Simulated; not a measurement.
# PbSe (Fm-3m): relaxations under a series of pressures in Python

How does PbSe (Fm-3m) give way under pressure? Aim: relaxations under a series of pressures, for PbSe (Fm-3m), run from a script.

Computed with an electronic-structure code through its Python package. Level of theory: DFT PBE, plane waves, PAW.

**The experiment to reproduce.**

From a printed reference work, data compilation, for a bulk crystal of PbSe at 300 K: lattice constant a 6.1243 Å.

How close the calculation comes is told below.

## Step 1: The system

Symmetry: Fm-3m, No. 225, cubic system. The conventional cell has a = 6.121 Å, b = 6.121 Å, c = 6.121 Å, α = 90.00°, β = 90.00°, γ = 90.00°. Pb (site symmetry m-3m) is surrounded by 6 Se at 3.06 Å. Se (site symmetry m-3m) has 6 Pb at 3.06 Å as nearest neighbours.

No structure file is read: the coordinates are typed or built in the script.

## Step 2: The script

compress_pbse.py reads:

```python
import argparse
import logging
import sys
import warnings

import dft as az
import numpy as np
import pandas as pd
from pymatgen.core import Lattice, Structure
from pymatgen.io.ase import AseAtomsAdaptor

logging.basicConfig(stream=sys.stdout, format="%(name)s: %(message)s")
logger = logging.getLogger("dft_job")
logger.setLevel(logging.INFO)

parser = argparse.ArgumentParser(description="Volume and enthalpy of PbSe against pressure.")
parser.add_argument("--xc", required=True, help="exchange-correlation functional")
parser.add_argument("--kgrid", type=int, nargs=3, required=True, help="k-point sampling")
parser.add_argument("--filling", required=True, help="how the bands are filled")
args = parser.parse_args()

def edges_and_angles(cell):
    cell = np.asarray(cell)
    a, b, c = np.linalg.norm(cell, axis=1)
    cosines = cell[1] @ cell[2] / (b * c), cell[0] @ cell[2] / (a * c), cell[0] @ cell[1] / (a * b)
    return (a, b, c, *np.degrees(np.arccos(cosines)))

warnings.simplefilter("ignore", az.DeckWarning)

pmg_structure = Structure(
    Lattice([[0.0, 3.06065, 3.06065], [3.06065, 0.0, 3.06065], [3.06065, 3.06065, 0.0]]),
    ["Pb", "Se"],
    [
        [0.0, 0.0, 0.0],
        [0.5, 0.5, 0.5],
    ],
)
pbse = az.Crystal.from_ase(AseAtomsAdaptor.get_atoms(pmg_structure))

calc = (
    pbse.calculation()
    .functional(args.xc)
    .kpoints(*args.kgrid)
    .occupations(args.filling)
)

rows = []
for pressure in [0, 5, 10, 20]:
    result = calc.relax(cell=True, pressure=pressure).run(threads=1, backend="cpu")
    cell = result.lattice.cell_ang
    n_atoms = len(result.lattice.sites)
    volume = abs(np.linalg.det(cell)) / n_atoms
    enthalpy = result.report["free_energy_ev"] / n_atoms + pressure * volume / 160.21766
    rows.append((pressure, volume, enthalpy, *edges_and_angles(cell)))
    logger.info(f"{pressure} GPa done: {volume:.4f} A^3/atom")

table = pd.DataFrame(rows, columns=["P_GPa", "V_A3_atom", "H_eV_atom", "a", "b", "c", "alpha", "beta", "gamma"])
print(table.round(4).to_string(index=False))
p, v = np.array([row[0] for row in rows], float), np.array([row[1] for row in rows])
print("mean bulk modulus between rows (GPa):", np.round(-np.diff(p) / np.diff(np.log(v)), 1))
```

## Step 3: The calls as engine input

The package turns the script's settings into the engine's input (first run):

```yaml
crystal:
  lattice:
    - [0.0, 3.06065, 3.06065]
    - [3.06065, 0.0, 3.06065]
    - [3.06065, 3.06065, 0.0]
  atoms:
    - { symbol: Pb, position: [0.0, 0.0, 0.0] }
    - { symbol: Se, position: [0.5, 0.5, 0.5] }
kpoints:
  mp_grid:
    grid: [6, 6, 6]
hamiltonian:
  xc: pbe
scf:
  occupations:
    method: fixed
relax:
  cell:
    p_target: 0.0
```

## Step 4: The run

Run with:

```
$ python compress_pbse.py --xc pbe --kgrid 6 6 6 --filling fixed
```

The log of the run:

```text
dft_job: 0 GPa done: 30.0233 A^3/atom
dft_job: 5 GPa done: 27.4963 A^3/atom
dft_job: 10 GPa done: 25.6327 A^3/atom
dft_job: 20 GPa done: 23.3073 A^3/atom
 P_GPa  V_A3_atom  H_eV_atom      a      b      c  alpha  beta  gamma
     0    30.0233 -8688.3127 4.3954 4.3954 4.3954   60.0  60.0   60.0
     5    27.4963 -8687.4182 4.2685 4.2685 4.2685   60.0  60.0   60.0
    10    25.6327 -8686.5910 4.1698 4.1698 4.1698   60.0  60.0   60.0
    20    23.3073 -8685.0696 4.0397 4.0397 4.0397   60.0  60.0   60.0
mean bulk modulus between rows (GPa): [ 56.9  71.2 105.2]
```

Wall time 16 s (1 thread of Arm Neoverse V2, shared host); peak memory 0.49 GiB.

## Step 5: The engine's runs

The 4 runs, in the order started:

```csv
run,pressure asked (GPa),energy from run 1 (meV/atom),final volume (Å³/atom),pressure (GPa),gap on the mesh (eV),SCF cycles in all,CPU time (s)
1,0,0.00,30.02,0.00,0.43,26,3.7
2,5,36.37,27.50,4.99,0.14,26,3.6
3,10,121.76,25.63,9.96,0.15,27,3.6
4,20,333.59,23.31,19.98,0.62,30,4.2
```

## Step 6: How the relaxation of run 1 went

Step by step:

```csv
step,E - E(step 1) (eV/cell),largest force component (eV/Å),pressure (GPa),volume (Å³)
1,0.0000,0.0000,2.39,57.34
2,-0.0153,0.0000,-0.92,61.30
3,-0.0190,0.0000,-0.07,60.15
4,-0.0191,0.0000,0.00,60.05
5,-0.0193,0.0000,0.00,60.05
```

Step 1 is the start. Step 5 repeats the geometry before it on a plane-wave basis chosen anew for that cell, so its energy need not be comparable with the rows above.

Lengths and angles in the start's conventional setting:

«Before» is this run's own start.

|  | before | after | change |
| --- | --- | --- | --- |
| a (Å) | 6.121 | 6.216 | +1.5 % |
| b (Å) | 6.121 | 6.216 | +1.5 % |
| c (Å) | 6.121 | 6.216 | +1.5 % |
| volume (Å³/atom) | 28.67 | 30.02 | +4.7 % |
| shortest distance (Å) | 3.061 | 3.108 | +1.5 % |
| space group (0.01 Å) | Fm-3m | Fm-3m | same |

Forces and stress were held to the start's 48 operations: a distortion of lower symmetry was not tested.

## Step 7: How the relaxation of run 4 went

Relaxation path:

```csv
step,E - E(step 1) (eV/cell),largest force component (eV/Å),pressure (GPa),volume (Å³)
1,0.0000,0.0000,2.39,57.34
2,0.3626,0.0000,13.54,49.36
3,0.7701,0.0000,22.61,45.69
4,0.6382,0.0000,19.81,46.68
5,0.6469,0.0000,20.00,46.61
6,0.6478,0.0000,19.98,46.61
```

Step 1 is the start. Step 6 repeats the geometry before it on a plane-wave basis chosen anew for that cell, so its energy need not be comparable with the rows above.

Lengths and angles in the start's conventional setting:

«Before» is this run's own start.

|  | before | after | change |
| --- | --- | --- | --- |
| a (Å) | 6.121 | 5.713 | -6.7 % |
| b (Å) | 6.121 | 5.713 | -6.7 % |
| c (Å) | 6.121 | 5.713 | -6.7 % |
| volume (Å³/atom) | 28.67 | 23.31 | -18.7 % |
| shortest distance (Å) | 3.061 | 2.856 | -6.7 % |
| space group (0.01 Å) | Fm-3m | Fm-3m | same |

The run keeps the 48 symmetry operations of the start, so it could not have lowered the symmetry.

Under a set pressure the enthalpy E + pV is minimised, so E itself may rise.

## Step 8: Summary of results

| quantity | value |
| --- | --- |
| bulk modulus between neighbouring pressures | 56.9 to 105.2 GPa |
| runs compared | 4 |
| range of energy | 333.59 meV/atom |

In words: The crystal stiffens as it is compressed. The volume falls from 30.02 Å³ an atom at 0 GPa to 23.31 at 20 GPa, by 22.4 %. Between 0 and 5 GPa, -V dP/dV is about 57 GPa, a mean over that step. A measured lattice constant a of PbSe is 6.1243 Å (300 K; a printed reference work, data compilation); the calculated 6.216 Å misses it by +1.5 %. That is the cell relaxed with PBE, without thermal expansion or zero-point motion. In run 1, the volume grew by 4.7 % over 3 moves, and the space group stayed Fm-3m. In run 4, over 4 moves the cell shrank by 18.7 % in volume under the 20 GPa asked, and the space group stayed Fm-3m. Notes:
- At a fixed pressure a relaxation lowers the enthalpy F + PV, while F alone can rise.
- Edges and angles that the script prints are those of the cell as typed, here a primitive one.
- Spin-orbit coupling, which matters for elements this heavy, is left out.
- Symmetry holds the cell in this phase, so another phase that may be stable under pressure is not reached.
